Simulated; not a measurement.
**C4H8: geometry optimisation in Python**

What geometry does C4H8 take? Aim: a geometry optimisation, for C4H8, run from a script. SMILES: CC(C)=C.

Computed with an electronic-structure code, driven from Python. Level of theory: PBE0+D4/def2-SVP.

### Step 1. The structure

Bond lengths: C1–C2 1.501 Å, C2–C3 1.501 Å, C2–C4 1.342 Å, C1–H5 1.095 Å, C1–H6 1.095 Å, C1–H7 1.095 Å, C3–H8 1.095 Å, C3–H9 1.095 Å, C3–H10 1.095 Å, C4–H11 1.086 Å, C4–H12 1.086 Å. Angles (14 of 18 angles, heavy atoms first): C1–C2–C3 115.9°, C1–C2–C4 122.0°, C3–C2–C4 122.0°, C2–C1–H5 110.3°, C2–C1–H6 110.3°, C2–C1–H7 112.1°, C2–C3–H8 110.3°, C2–C3–H9 112.1°, C2–C3–H10 110.3°, C2–C4–H11 121.6°, C2–C4–H12 121.6°, H5–C1–H6 108.6°, H5–C1–H7 107.8°, H6–C1–H7 107.8°.

The script holds or builds the structure itself.

### Step 2. The code

Input file run_opt.py:

```python
import itertools

import dft as az
from ase.data import atomic_numbers, covalent_radii
import numpy as np

GEOMETRY = '''
C    -1.15840   -0.78760    0.07800
C    -0.03120    0.20270    0.02200
C     1.33700   -0.37280   -0.20400
C    -0.23430    1.52170    0.16510
H    -0.99780   -1.49990    0.89370
H    -1.22220   -1.34390   -0.86270
H    -2.12540   -0.30140    0.24480
H     1.59370   -1.06920    0.60090
H     2.10980    0.40260   -0.23380
H     1.36930   -0.91310   -1.15560
H     0.58670    2.23120    0.12330
H    -1.22730    1.92970    0.32830
'''


def main() -> None:
    geometry = az.Crystal.molecule()
    for line in GEOMETRY.strip().splitlines():
        symbol, *xyz = line.split()
        geometry = geometry.atom(symbol, [float(v) for v in xyz])

    calculation = geometry.calculation().basis(gaussian='def2-SVP').functional('pbe0', dispersion='d4')
    symbols = [site.symbol for site in geometry.cartesian_sites]
    start = np.array([site.position_ang for site in geometry.cartesian_sites], dtype=float)
    def progress(event):
        if event['event'] == 'relax_step':
            row = event['data']
            print(f'step {row["step"]:3d}  E = {row["lagrangian_ev"]:.6f} eV  largest force component {row["allowed_force_max_ev_ang"]:.4f} eV/A')


    r = calculation.relax(force_tolerance=0.005).session().plan().execute(on_event=progress).report
    end = np.array(r['positions_ang'])

    print(f'E = {r["free_energy_ev"]:.6f} eV = {r["free_energy_ev"] / 27.211386246:.7f} Ha')
    print('converged:', r['converged'], ' doubts:', r['published_state_doubts'] or 'none')

    radius = [covalent_radii[atomic_numbers[s]] for s in symbols]
    span = lambda where, i, j: np.linalg.norm(where[i] - where[j])
    bonded = [(i, j) for i, j in itertools.combinations(range(len(symbols)), 2) if min(span(start, i, j), span(end, i, j)) < 1.2 * (radius[i] + radius[j])]
    print('pair        before    after (A)')
    for i, j in bonded:
        print(f'{symbols[i]}{i}-{symbols[j]}{j}'.ljust(10), f'{span(start, i, j):8.4f} {span(end, i, j):8.4f}')

    charges = r['charge_distribution']
    print('dipole moment', round(4.803205 * float(np.linalg.norm(charges['dipole_moment_e_ang'])), 3), 'D')
    print('Mulliken:', [(s, round(q, 3)) for s, q in zip(symbols, charges['mulliken_charges_e'])])
    with open('c4h8_opt.xyz', 'w') as handle:
        handle.write(f'{len(symbols)}\nrelaxed C4H8\n')
        handle.writelines(f'{s:2s} {x:11.6f} {y:11.6f} {z:11.6f}\n' for s, (x, y, z) in zip(symbols, end))


if __name__ == '__main__':
    main()
```

### Step 3. The calls as engine input

The engine receives this input:

```yaml
crystal:
  periodic: [false, false, false]
  atoms:
    - { symbol: C, position_ang: [-1.1584, -0.7876, 0.078] }
    - { symbol: C, position_ang: [-0.0312, 0.2027, 0.022] }
    - { symbol: C, position_ang: [1.337, -0.3728, -0.204] }
    - { symbol: C, position_ang: [-0.2343, 1.5217, 0.1651] }
    - { symbol: H, position_ang: [-0.9978, -1.4999, 0.8937] }
    - { symbol: H, position_ang: [-1.2222, -1.3439, -0.8627] }
    - { symbol: H, position_ang: [-2.1254, -0.3014, 0.2448] }
    - { symbol: H, position_ang: [1.5937, -1.0692, 0.6009] }
    - { symbol: H, position_ang: [2.1098, 0.4026, -0.2338] }
    - { symbol: H, position_ang: [1.3693, -0.9131, -1.1556] }
    - { symbol: H, position_ang: [0.5867, 2.2312, 0.1233] }
    - { symbol: H, position_ang: [-1.2273, 1.9297, 0.3283] }
basis:
  gaussian:
    orbitals: def2-SVP
hamiltonian:
  xc: pbe0
  dispersion: d4
relax:
  f_tol: 0.005
```

### Step 4. The run

Started as:

```bash
$ python run_opt.py
```

Q: Predict the main results. Wanted: total energy; dipole moment; moves of the relaxation; energy gained; last largest force component.

**Answer**, as computed:

```
                    quantity          value
                total energy  -4269.9636 eV
               dipole moment         0.59 D
     moves of the relaxation              5
               energy gained       0.014 eV
last largest force component    0.0013 eV/Å
```

In words: After 5 moves the largest shift is 0.016 Å. Against the measured dipole moment of C4H8, 0.503 D (NIST CCCBDB Release 22 (SRD 101), experimental dipoles), the calculated 0.59 D is off by +18.3 %. The end point is the stationary point reached from this start; no frequency run checks that it is a minimum, and the basis set is modest.

**Sources of the measured values.**

Isobutene, C₄H₈: measured properties of the free molecule

Millimetre and submillimetre absorption spectroscopy of low-pressure gas at room temperature gives the rotational constants of the main isotopologue in its ground vibrational state: A = 9133.36452 ± 0.00012 MHz, B = 8381.87456 ± 0.00012 MHz and C = 4615.97690 ± 0.00011 MHz [1]. These constants include zero-point vibrational averaging, whose effect far exceeds the quoted uncertainties; constants computed from an equilibrium geometry would normally be slightly larger.

Gas-phase infrared spectroscopy, quoted from earlier work, places the A₁ fundamental ν₄ at 1661.1 cm⁻¹ [1]. For ν₁₉ (B₁) and ν₂₂ (B₂), the middle of three band features lies at 889.7 and 3086.0 cm⁻¹ respectively [1]. The B₁ and B₂ labels exchange if the molecular axes are chosen differently. All three are anharmonic fundamentals; for the C–H stretch ν₂₂, the harmonic frequency is higher by roughly 100 cm⁻¹ or more.

Two kinds of spectroscopy give the barrier to methyl internal rotation, both quoted from earlier work. Torsional vibrations in the gas phase lead to an effective barrier of 728 ± 3 cm⁻¹, or about 2.1 kcal/mol, while a microwave study gives 2.21 kcal/mol; the source regards the two as similar, and reports a higher barrier from the solid [1]. The gas-phase difference may come from the models used to extract the barrier. An old compiled value is 9.2 kJ/mol [7], close to the microwave result.

Compiled thermochemical data give an ideal-gas formation enthalpy of −17.9 kJ/mol at 298 K [2]. An older compilation has −3.343 kcal/mol [3], less negative than the modern value of about −4.0 kcal/mol. The compiled enthalpy of combustion to liquid water, −647.2 kcal/mol [8], is also old, and about 2 kcal/mol too large in magnitude.

Other compiled values are a first ionisation energy of 9.23 eV [4], a dipole moment of 0.5 debye [5] and, from proton NMR, a shift of 4.6 ppm for the olefinic =CH₂ protons [6]. They serve as general checks rather than fine tests.

Sources

[1] "Millimetre and submillimetre spectroscopy of isobutene and its detection in the molecular cloud G+0.693" (2023, arXiv:2309.17236)
[2] a printed reference work, on hydrocarbon photochemistry in outer planet atmospheres
[3] a printed reference work, on heats and free energies of formation of compounds
[4] a printed reference work, on ionisation energies of atoms and small molecules
[5] a printed reference work, on calculated versus experimental dipole moments of hydrocarbons
[6] a printed reference work, on proton NMR chemical shifts of organic compounds
[7] a printed reference work, on rotational constants, vibrational frequencies and rotation barriers of molecules
[8] a printed reference work, on heats of combustion of organic compounds

NIST CCCBDB Release 22 (SRD 101), experimental dipoles reports, for the gas of C4H8: dipole moment 0.503 D.

Run times: of two timed runs behind this (inputs of 12 atoms), the shorter took 9.4 s of wall time and the longer 9.7 s, on one thread of AMD EPYC 9B45 (Zen 5). The hosts were shared with other jobs. The program was a development build.
